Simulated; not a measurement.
# CH2F2: geometry and frequencies at several levels

Wanted for CH2F2: geometry and frequencies at several levels.

Method: the levels named in each step.

**Experimental background.**

Difluoromethane is a near-prolate asymmetric top, and its rotational constants are A = 1.639, B = 0.354 and C = 0.309 cm⁻¹ [4]. Compiled values of the gas-phase electric dipole moment are 1.97 D [8], 1.978 D [9] and 6.54 × 10⁻³⁰ C m [7]; the last is an older value and, once converted, slightly below the other two.

Three ground-state vibrational wavenumbers come from an older compilation: 1508 cm⁻¹ for the CH₂ deformation ν₂, 1079 cm⁻¹ for the C–F stretch ν₃ and 532 cm⁻¹ for the CF₂ deformation ν₄ [12]. The ν₃ value is unusual, since this fundamental is normally placed near 1110 cm⁻¹.

The standard enthalpy of formation of the gas is given as −452.2 kJ/mol [5] and −452.3 kJ/mol [6]. An older compiled value, −106.3 kcal/mol [2], is less negative by about 7 kJ/mol. The atomization enthalpy of 420.1 kcal/mol [2] probably rests on that older value and would then be slightly too low. A static calculation leaves out the zero-point energy, roughly 20 kcal/mol, and so gives a larger atomization energy than the measured enthalpy.

The first ionisation energy is 12.71 eV [10]. Dissociative photoionization to CHF₂⁺ and a hydrogen atom has a 0 K onset of 13.060 ± 0.015 eV [1]. The C 1s binding energy, from X-ray photoelectron spectroscopy of the gas, is 296.4 ± 0.2 eV [3].

In the vacuum-ultraviolet absorption spectrum, the first band is centred on 9.28 eV, a value quoted from earlier work that compared absorption with fluorescence [11]. The second band, recorded with synchrotron radiation on commercial gas at room temperature, is most intense at 10.285 eV, above its apparent onset; it is assigned to a Rydberg state with n = 3, whereas the first band is described as largely valence in character [11]. In a reanalysed earlier spectrum, a peak at 11.732 eV is assigned, with the help of a calculation, to the 3¹B₁ valence state, which accounts for some of the peaks in the third band but not for its whole range [11]. The most intense band of the spectrum, also from earlier data, is about 2 eV wide with a broad maximum near 15.7 eV; it overlaps the band before it and is held to contain both valence and Rydberg states, so the maximum is not the energy of a single transition [11].

Sources

[1] a printed reference work, on dissociative photoionization thermochemistry of fluorinated ethenes
[2] a printed reference work, on atomization energies and formation heats of organic molecules
[3] a printed reference work, on core-level binding energies of small gas molecules
[4] a printed reference work, on rotational constants, vibrational frequencies and rotation barriers of molecules
[5] a printed reference work, on standard thermodynamic properties of carbon compounds
[6] a printed reference work, on standard thermodynamic properties of chemical substances
[7] a printed reference work, on molecular polarisabilities and hyperpolarisabilities of small molecules
[8] a printed reference work, on gas-phase electric dipole moments of small molecules
[9] a printed reference work, on electric dipole moments of small molecules
[10] a printed reference work, on gas-phase proton affinities and ionisation energies
[11] "The valence and Rydberg states of difluoromethane: A combined experimental vacuum ultraviolet spectrum absorption and theoretical study by ab initio configuration interaction and density functional computations" (2023, arXiv:2307.13354)
[12] a printed reference work, on photoelectron spectra of fluoromethanes and halogenated ethane

Compared below:

A printed reference work, data compilation reports, for the gas of CH2F2: rotational constant 1.639 cm⁻¹.

From NIST CCCBDB Release 22 (SRD 101), experimental dipoles, for the gas of CH2F2: dipole moment 1.97 D.

The runs below are set against these values where they give the same quantity.

### Step 1. The system as given

Bond lengths: F1–C2 1.344 Å, C2–F3 1.344 Å, C2–H4 1.099 Å, C2–H5 1.099 Å. Angles: F1–C2–F3 108.2°, F1–C2–H4 108.8°, F1–C2–H5 108.8°, F3–C2–H4 108.8°, F3–C2–H5 108.8°, H4–C2–H5 113.3°.

As a file:

```xyz
5

F    -1.0814   -0.2663   -0.0174
C    -0.0157    0.5490    0.0592
F     1.0948   -0.2028   -0.0332
H    -0.0232    1.0515    1.0361
H    -0.0422    1.2477   -0.7881
```

### Step 2. A rough first relaxation, PBE-D4/def2-SVP

This run stands in another session on the same molecule. It ended at:

```xyz
5

F    -1.1029   -0.2741   -0.0180
C    -0.0153    0.5383    0.0581
F     1.1166   -0.2093   -0.0341
H    -0.0235    1.0635    1.0424
H    -0.0426    1.2608   -0.7917
```

### Step 3. Relaxation, PBE0-D4/def2-TZVPP

This run stands in another session on the same molecule. It ended at:

```xyz
5

F    -1.0904   -0.2660   -0.0173
C    -0.0156    0.5493    0.0593
F     1.1037   -0.2019   -0.0332
H    -0.0233    1.0514    1.0297
H    -0.0421    1.2463   -0.7818
```

### Step 4. Frequencies, PBE0-D4/def2-TZVPP

input.yaml

```yaml
crystal:
  periodic: [false, false, false]
  atoms:
    - { symbol: F, position_ang: [-1.09042633, -0.26599608, -0.01728223] }
    - { symbol: C, position_ang: [-0.01564147, 0.54931079, 0.05926604] }
    - { symbol: F, position_ang: [1.10367482, -0.20190947, -0.03319785] }
    - { symbol: H, position_ang: [-0.02326689, 1.05141838, 1.02966119] }
    - { symbol: H, position_ang: [-0.04210013, 1.2463164, -0.78175715] }
basis:
  gaussian: { orbitals: def2-TZVPP }
hamiltonian:
  xc: pbe0
  dispersion: d4
phonons: {}
```

Launch:

```console
$ dft run input.yaml --threads 2 --pin off --max-ram 5120MiB --backend cpu --events-out ev --progress --plain --runs-dir out
```

The program printed, cut to the lines that bear on the results:

```text
Warning: RAYON_NUM_THREADS=2 ignored (pool sized by the plan → 2); use --threads N
[...]
Functional definition: PBE0
[...]
610 factors; their error is unknown
[...]
mean field -6499.57875278 eV, -238.8551135918 hartree, gradient 1.4e-5 eV, S^2 0.000000; 0 other end points of the search recorded, 0 dependent functions left out
[...]
reference -6499.57876954 eV, -238.8551142079 hartree; 13, 13 occupied and 108, 108 virtual orbitals, 610 factors
[...]
610 factors; their error is unknown
mean field -6499.57869532 eV, -238.8551114805 hartree, gradient 1.0e-6 eV, S^2 0.000000; 0 other end points of the search recorded, 0 dependent functions left out
[...]
reference -6499.57871209 eV, -238.8551120968 hartree; 13, 13 occupied and 108, 108 virtual orbitals, 610 factors
[...]
610 factors; their error is unknown
[...]
mean field -6499.57869433 eV, -238.8551114440 hartree, gradient 1.1e-6 eV, S^2 0.000000; 0 other end points of the search recorded, 0 dependent functions left out
[...]
reference -6499.57871109 eV, -238.8551120599 hartree; 13, 13 occupied and 108, 108 virtual orbitals, 610 factors
[...]
610 factors; their error is unknown
mean field -6499.57870224 eV, -238.8551117346 hartree, gradient 1.0e-6 eV, S^2 0.000000; 0 other end points of the search recorded, 0 dependent functions left out
[...]
reference -6499.57871901 eV, -238.8551123508 hartree; 13, 13 occupied and 108, 108 virtual orbitals, 610 factors
[...]
610 factors; their error is unknown
[...]
610 factors; their error is unknown
mean field -6499.57871619 eV, -238.8551122472 hartree, gradient 9.9e-7 eV, S^2 0.000000; 0 other end points of the search recorded, 0 dependent functions left out
[...]
reference -6499.57873296 eV, -238.8551128636 hartree; 13, 13 occupied and 108, 108 virtual orbitals, 610 factors
[...]
610 factors; their error is unknown
mean field -6499.57869891 eV, -238.8551116122 hartree, gradient 9.9e-7 eV, S^2 0.000000; 0 other end points of the search recorded, 0 dependent functions left out
[...]
reference -6499.57871568 eV, -238.8551122285 hartree; 13, 13 occupied and 108, 108 virtual orbitals, 610 factors
[...]
610 factors; their error is unknown
mean field -6499.57870120 eV, -238.8551116964 hartree, gradient 9.8e-7 eV, S^2 0.000000; 0 other end points of the search recorded, 0 dependent functions left out
[...]
reference -6499.57871795 eV, -238.8551123121 hartree; 13, 13 occupied and 108, 108 virtual orbitals, 610 factors
Total energy: -6499.60839452 eV, -238.8562029059 hartree
Atom 0 at    -1.090426    -0.265996    -0.017282 Å, force     0.000293     0.000133     0.000011 eV/Å
Atom 1 at    -0.015641     0.549311     0.059266 Å, force     0.000017    -0.000596    -0.000064 eV/Å
Atom 2 at     1.103675    -0.201909    -0.033198 Å, force    -0.000300     0.000115     0.000016 eV/Å
Atom 3 at    -0.023267     1.051418     1.029661 Å, force    -0.000007     0.000194    -0.000165 eV/Å
Atom 4 at    -0.042100     1.246316    -0.781757 Å, force    -0.000003     0.000154     0.000203 eV/Å
Dipole moment:    -0.010929     0.384474     0.041481 e Å
Vibrations: 535.70 1124.23 1143.12 1188.89 1277.25 1461.67 1531.21 3059.43 3129.59 cm⁻¹, zero-point energy 0.895853 eV
```

Run time: 7.8 s. Hardware: 2 threads of Intel Xeon 6975P-C (Granite Rapids), shared host; peak memory 0.17 GiB.

Harmonic frequencies (cm⁻¹; negative: imaginary): 536, 1124, 1143, 1189, 1277, 1462, 1531, 3059, 3130.

### Step 5. Relaxation, PBE-D4/def2-TZVPP

input.yaml: that of step 4 with these lines changed.

```diff
@@ -11,4 +11,6 @@
 hamiltonian:
-  xc: pbe0
+  xc: pbe
   dispersion: d4
-phonons: {}
+relax:
+  f_tol: 0.002
+  max_steps: 150
```

Launch:

```console
$ dft run input.yaml --threads 2 --pin off --max-ram 5120MiB --backend cpu --events-out ev --progress --plain --runs-dir out
```

The program printed, cut to the lines that bear on the results:

```text
Warning: RAYON_NUM_THREADS=2 ignored (pool sized by the plan → 2); use --threads N
[...]
Functional definition: PBE
[...]
610 factors; their error is unknown
[...]
mean field -6499.48792203 eV, -238.8517756234 hartree, gradient 1.3e-5 eV, S^2 0.000000; 0 other end points of the search recorded, 0 dependent functions left out
[...]
reference -6499.48794534 eV, -238.8517764802 hartree; 13, 13 occupied and 108, 108 virtual orbitals, 610 factors
relax step   1: F+E_penalty+E_count = -6499.52457671 eV  Δ(F+E_penalty+E_count) = +0.000e0 eV  max|allowed force component| = 6.994e-1 eV/Å  Δτ_max = 0.0000 Å  (27 SCF iters, accepted)
[...]
relax step   4: F+E_penalty+E_count = -6499.54236605 eV  Δ(F+E_penalty+E_count) = -6.649e-5 eV  max|allowed force component| = 1.252e-2 eV/Å  Δτ_max = 0.0010 Å  (32 SCF iters, accepted)
[...]
relax step   5: F+E_penalty+E_count = -6499.54237116 eV  Δ(F+E_penalty+E_count) = -5.104e-6 eV  max|allowed force component| = 1.619e-3 eV/Å  Δτ_max = 0.0005 Å  (32 SCF iters, accepted)
610 factors; their error is unknown
[...]
mean field -6499.50574326 eV, -238.8524305416 hartree, gradient 1.2e-5 eV, S^2 0.000000; 1 other end points of the search recorded, 0 dependent functions left out
[...]
reference -6499.50576644 eV, -238.8524313935 hartree; 13, 13 occupied and 108, 108 virtual orbitals, 610 factors
Total energy: -6499.54239434 eV, -238.8537774439 hartree
Atom 0 at    -1.106716    -0.272668    -0.017831 Å, force     0.000795    -0.000917    -0.000107 eV/Å
Atom 1 at    -0.015743     0.552873     0.059650 Å, force    -0.000046     0.001619     0.000175 eV/Å
Atom 2 at     1.120316    -0.207619    -0.033985 Å, force    -0.000741    -0.000962    -0.000096 eV/Å
Atom 3 at    -0.023296     1.054828     1.039431 Å, force    -0.000002     0.000108     0.000218 eV/Å
Atom 4 at    -0.042322     1.251726    -0.790575 Å, force    -0.000006     0.000152    -0.000190 eV/Å
Dipole moment:    -0.010545     0.370955     0.040022 e Å
```

Run time: 3.7 s. Hardware: 2 threads of Intel Xeon 6975P-C (Granite Rapids), shared host; peak memory 0.17 GiB.

Relaxation path:

```csv
step,E - E(step 1) (eV),largest force component (eV/Å)
1,0.0000,0.6994
2,-0.0146,0.3020
3,-0.0177,0.0678
4,-0.0178,0.0125
5,-0.0178,0.0016
```

Step 1 is the start.

Before: Bond lengths: F1–C2 1.351 Å, C2–F3 1.351 Å, C2–H4 1.093 Å, C2–H5 1.093 Å. Angles: F1–C2–F3 108.6°, F1–C2–H4 108.8°, F1–C2–H5 108.8°, F3–C2–H4 108.8°, F3–C2–H5 108.8°, H4–C2–H5 113.0°.

After: Bond lengths: F1–C2 1.370 Å, C2–F3 1.370 Å, C2–H4 1.101 Å, C2–H5 1.101 Å. Angles: F1–C2–F3 108.8°, F1–C2–H4 108.6°, F1–C2–H5 108.6°, F3–C2–H4 108.6°, F3–C2–H5 108.6°, H4–C2–H5 113.4°.

### Step 6. Frequencies, PBE-D4/def2-TZVPP

input.yaml

```yaml
crystal:
  periodic: [false, false, false]
  atoms:
    - { symbol: F, position_ang: [-1.10671597, -0.27266778, -0.0178307] }
    - { symbol: C, position_ang: [-0.01574272, 0.55287274, 0.05965034] }
    - { symbol: F, position_ang: [1.12031646, -0.20761935, -0.03398522] }
    - { symbol: H, position_ang: [-0.02329564, 1.05482822, 1.03943089] }
    - { symbol: H, position_ang: [-0.04232212, 1.25172618, -0.79057531] }
basis:
  gaussian: { orbitals: def2-TZVPP }
hamiltonian:
  xc: pbe
  dispersion: d4
phonons: {}
```

Launch:

```console
$ dft run input.yaml --threads 2 --pin off --max-ram 5120MiB --backend cpu --events-out ev --progress --plain --runs-dir out
```

The program printed, cut to the lines that bear on the results:

```text
Warning: RAYON_NUM_THREADS=2 ignored (pool sized by the plan → 2); use --threads N
[...]
[... 1 set-up line as earlier in the session ...]
[...]
610 factors; their error is unknown
[...]
mean field -6499.50574326 eV, -238.8524305416 hartree, gradient 1.6e-5 eV, S^2 0.000000; 0 other end points of the search recorded, 0 dependent functions left out
[...]
reference -6499.50576644 eV, -238.8524313935 hartree; 13, 13 occupied and 108, 108 virtual orbitals, 610 factors
[...]
610 factors; their error is unknown
mean field -6499.50568987 eV, -238.8524285794 hartree, gradient 1.4e-6 eV, S^2 0.000000; 0 other end points of the search recorded, 0 dependent functions left out
[...]
reference -6499.50571305 eV, -238.8524294315 hartree; 13, 13 occupied and 108, 108 virtual orbitals, 610 factors
[...]
610 factors; their error is unknown
[...]
610 factors; their error is unknown
mean field -6499.50569460 eV, -238.8524287534 hartree, gradient 2.0e-6 eV, S^2 0.000000; 0 other end points of the search recorded, 0 dependent functions left out
[...]
reference -6499.50571777 eV, -238.8524296049 hartree; 13, 13 occupied and 108, 108 virtual orbitals, 610 factors
Total energy: -6499.54239434 eV, -238.8537774439 hartree
Atom 0 at    -1.106716    -0.272668    -0.017831 Å, force     0.000795    -0.000917    -0.000107 eV/Å
Atom 1 at    -0.015743     0.552873     0.059650 Å, force    -0.000046     0.001619     0.000175 eV/Å
Atom 2 at     1.120316    -0.207619    -0.033985 Å, force    -0.000742    -0.000962    -0.000096 eV/Å
Atom 3 at    -0.023296     1.054828     1.039431 Å, force    -0.000002     0.000108     0.000218 eV/Å
Atom 4 at    -0.042322     1.251726    -0.790575 Å, force    -0.000006     0.000152    -0.000190 eV/Å
Dipole moment:    -0.010545     0.370955     0.040022 e Å
Vibrations: 506.77 1038.21 1076.28 1140.67 1219.24 1400.55 1471.35 2962.01 3030.95 cm⁻¹, zero-point energy 0.858344 eV
```

Wall time 4.9 s (2 threads of Intel Xeon 6975P-C (Granite Rapids), shared host); peak memory 0.13 GiB.

Harmonic frequencies (cm⁻¹; negative: imaginary): 507, 1038, 1076, 1141, 1219, 1401, 1471, 2962, 3031.

### Step 7. Relaxation, r2SCAN-D4/def2-TZVPP

input.yaml

```yaml
crystal:
  periodic: [false, false, false]
  atoms:
    - { symbol: F, position_ang: [-1.09042633, -0.26599608, -0.01728223] }
    - { symbol: C, position_ang: [-0.01564147, 0.54931079, 0.05926604] }
    - { symbol: F, position_ang: [1.10367482, -0.20190947, -0.03319785] }
    - { symbol: H, position_ang: [-0.02326689, 1.05141838, 1.02966119] }
    - { symbol: H, position_ang: [-0.04210013, 1.2463164, -0.78175715] }
basis:
  gaussian: { orbitals: def2-TZVPP }
hamiltonian:
  xc: r2scan
  dispersion: d4
relax:
  f_tol: 0.002
  max_steps: 150
```

Launch:

```console
$ dft run input.yaml --threads 2 --pin off --max-ram 5120MiB --backend cpu --events-out ev --progress --plain --runs-dir out
```

The program printed, cut to the lines that bear on the results:

```text
Warning: RAYON_NUM_THREADS=2 ignored (pool sized by the plan → 2); use --threads N
[...]
Functional definition: r2SCAN
[...]
610 factors; their error is unknown
[...]
mean field -6503.13007280 eV, -238.9856221956 hartree, gradient 8.8e-6 eV, S^2 0.000000; 0 other end points of the search recorded, 0 dependent functions left out
[...]
reference -6503.13007939 eV, -238.9856224376 hartree; 13, 13 occupied and 108, 108 virtual orbitals, 610 factors
relax step   1: F+E_penalty+E_count = -6503.13868062 eV  Δ(F+E_penalty+E_count) = +0.000e0 eV  max|allowed force component| = 4.056e-1 eV/Å  Δτ_max = 0.0000 Å  (30 SCF iters, accepted)
[...]
relax step   4: F+E_penalty+E_count = -6503.14193926 eV  Δ(F+E_penalty+E_count) = -7.975e-6 eV  max|allowed force component| = 6.679e-3 eV/Å  Δτ_max = 0.0006 Å  (33 SCF iters, accepted)
[...]
relax step   5: F+E_penalty+E_count = -6503.14194240 eV  Δ(F+E_penalty+E_count) = -3.137e-6 eV  max|allowed force component| = 9.253e-4 eV/Å  Δτ_max = 0.0003 Å  (33 SCF iters, accepted)
610 factors; their error is unknown
[...]
mean field -6503.13333542 eV, -238.9857420945 hartree, gradient 1.2e-5 eV, S^2 0.000000; 1 other end points of the search recorded, 0 dependent functions left out
[...]
reference -6503.13334199 eV, -238.9857423360 hartree; 13, 13 occupied and 108, 108 virtual orbitals, 610 factors
Total energy: -6503.14194897 eV, -238.9860586368 hartree
Atom 0 at    -1.095669    -0.269170    -0.017569 Å, force    -0.000262     0.000728     0.000081 eV/Å
Atom 1 at    -0.015776     0.554061     0.059779 Å, force     0.000025    -0.000880    -0.000095 eV/Å
Atom 2 at     1.109089    -0.204772    -0.033562 Å, force     0.000220     0.000742     0.000078 eV/Å
Atom 3 at    -0.023253     1.051730     1.032812 Å, force     0.000018    -0.000391     0.000862 eV/Å
Atom 4 at    -0.042150     1.247292    -0.784769 Å, force    -0.000001    -0.000199    -0.000925 eV/Å
Dipole moment:    -0.010851     0.381739     0.041186 e Å
```

Run time: 7.2 s. Hardware: 2 threads of Intel Xeon 6975P-C (Granite Rapids), shared host; peak memory 0.18 GiB.

Step by step:

| step | E - E(step 1) (eV) | largest force component (eV/Å) |
| --- | --- | --- |
| 1 | 0.0000 | 0.4056 |
| 2 | -0.0025 | 0.2116 |
| 3 | -0.0032 | 0.0216 |
| 4 | -0.0033 | 0.0067 |
| 5 | -0.0033 | 0.0009 |

Step 1 is the start.

Before: Bond lengths: F1–C2 1.351 Å, C2–F3 1.351 Å, C2–H4 1.093 Å, C2–H5 1.093 Å. Angles: F1–C2–F3 108.6°, F1–C2–H4 108.8°, F1–C2–H5 108.8°, F3–C2–H4 108.8°, F3–C2–H5 108.8°, H4–C2–H5 113.0°.

After: Bond lengths: F1–C2 1.360 Å, C2–F3 1.360 Å, C2–H4 1.093 Å, C2–H5 1.093 Å. Angles: F1–C2–F3 108.4°, F1–C2–H4 108.7°, F1–C2–H5 108.7°, F3–C2–H4 108.7°, F3–C2–H5 108.7°, H4–C2–H5 113.5°.

### Step 8. Frequencies, r2SCAN-D4/def2-TZVPP

input.yaml

```yaml
crystal:
  periodic: [false, false, false]
  atoms:
    - { symbol: F, position_ang: [-1.09566923, -0.26917031, -0.01756925] }
    - { symbol: C, position_ang: [-0.0157765, 0.55406073, 0.05977851] }
    - { symbol: F, position_ang: [1.10908935, -0.20477243, -0.03356218] }
    - { symbol: H, position_ang: [-0.02325316, 1.05173048, 1.03281187] }
    - { symbol: H, position_ang: [-0.04215046, 1.24729155, -0.78476895] }
basis:
  gaussian: { orbitals: def2-TZVPP }
hamiltonian:
  xc: r2scan
  dispersion: d4
phonons: {}
```

Launch:

```console
$ dft run input.yaml --threads 2 --pin off --max-ram 5120MiB --backend cpu --events-out ev --progress --plain --runs-dir out
```

The program printed, cut to the lines that bear on the results:

```text
Warning: RAYON_NUM_THREADS=2 ignored (pool sized by the plan → 2); use --threads N
[...]
[... 1 set-up line as earlier in the session ...]
[...]
610 factors; their error is unknown
[...]
mean field -6503.13333542 eV, -238.9857420945 hartree, gradient 9.0e-6 eV, S^2 0.000000; 0 other end points of the search recorded, 0 dependent functions left out
[...]
reference -6503.13334199 eV, -238.9857423360 hartree; 13, 13 occupied and 108, 108 virtual orbitals, 610 factors
[...]
610 factors; their error is unknown
mean field -6503.13328242 eV, -238.9857401468 hartree, gradient 5.5e-6 eV, S^2 0.000000; 0 other end points of the search recorded, 0 dependent functions left out
[...]
reference -6503.13328899 eV, -238.9857403883 hartree; 13, 13 occupied and 108, 108 virtual orbitals, 610 factors
[...]
610 factors; their error is unknown
[...]
610 factors; their error is unknown
mean field -6503.13328209 eV, -238.9857401348 hartree, gradient 5.5e-6 eV, S^2 0.000000; 0 other end points of the search recorded, 0 dependent functions left out
[...]
reference -6503.13328866 eV, -238.9857403763 hartree; 13, 13 occupied and 108, 108 virtual orbitals, 610 factors
Total energy: -6503.14194897 eV, -238.9860586368 hartree
Atom 0 at    -1.095669    -0.269170    -0.017569 Å, force    -0.000262     0.000728     0.000081 eV/Å
Atom 1 at    -0.015776     0.554061     0.059779 Å, force     0.000025    -0.000880    -0.000095 eV/Å
Atom 2 at     1.109089    -0.204772    -0.033562 Å, force     0.000220     0.000742     0.000078 eV/Å
Atom 3 at    -0.023253     1.051730     1.032812 Å, force     0.000018    -0.000391     0.000861 eV/Å
Atom 4 at    -0.042150     1.247292    -0.784769 Å, force    -0.000001    -0.000199    -0.000925 eV/Å
Dipole moment:    -0.010851     0.381739     0.041186 e Å
Vibrations: 527.22 1074.20 1112.36 1183.38 1266.55 1451.46 1526.20 3029.48 3102.98 cm⁻¹, zero-point energy 0.884865 eV
```

It took 7.7 s on 2 threads of Intel Xeon 6975P-C (Granite Rapids), shared host; peak memory 0.14 GiB.

Harmonic frequencies (cm⁻¹; negative: imaginary): 527, 1074, 1112, 1183, 1267, 1451, 1526, 3029, 3103.

[end of part 1 of 2]
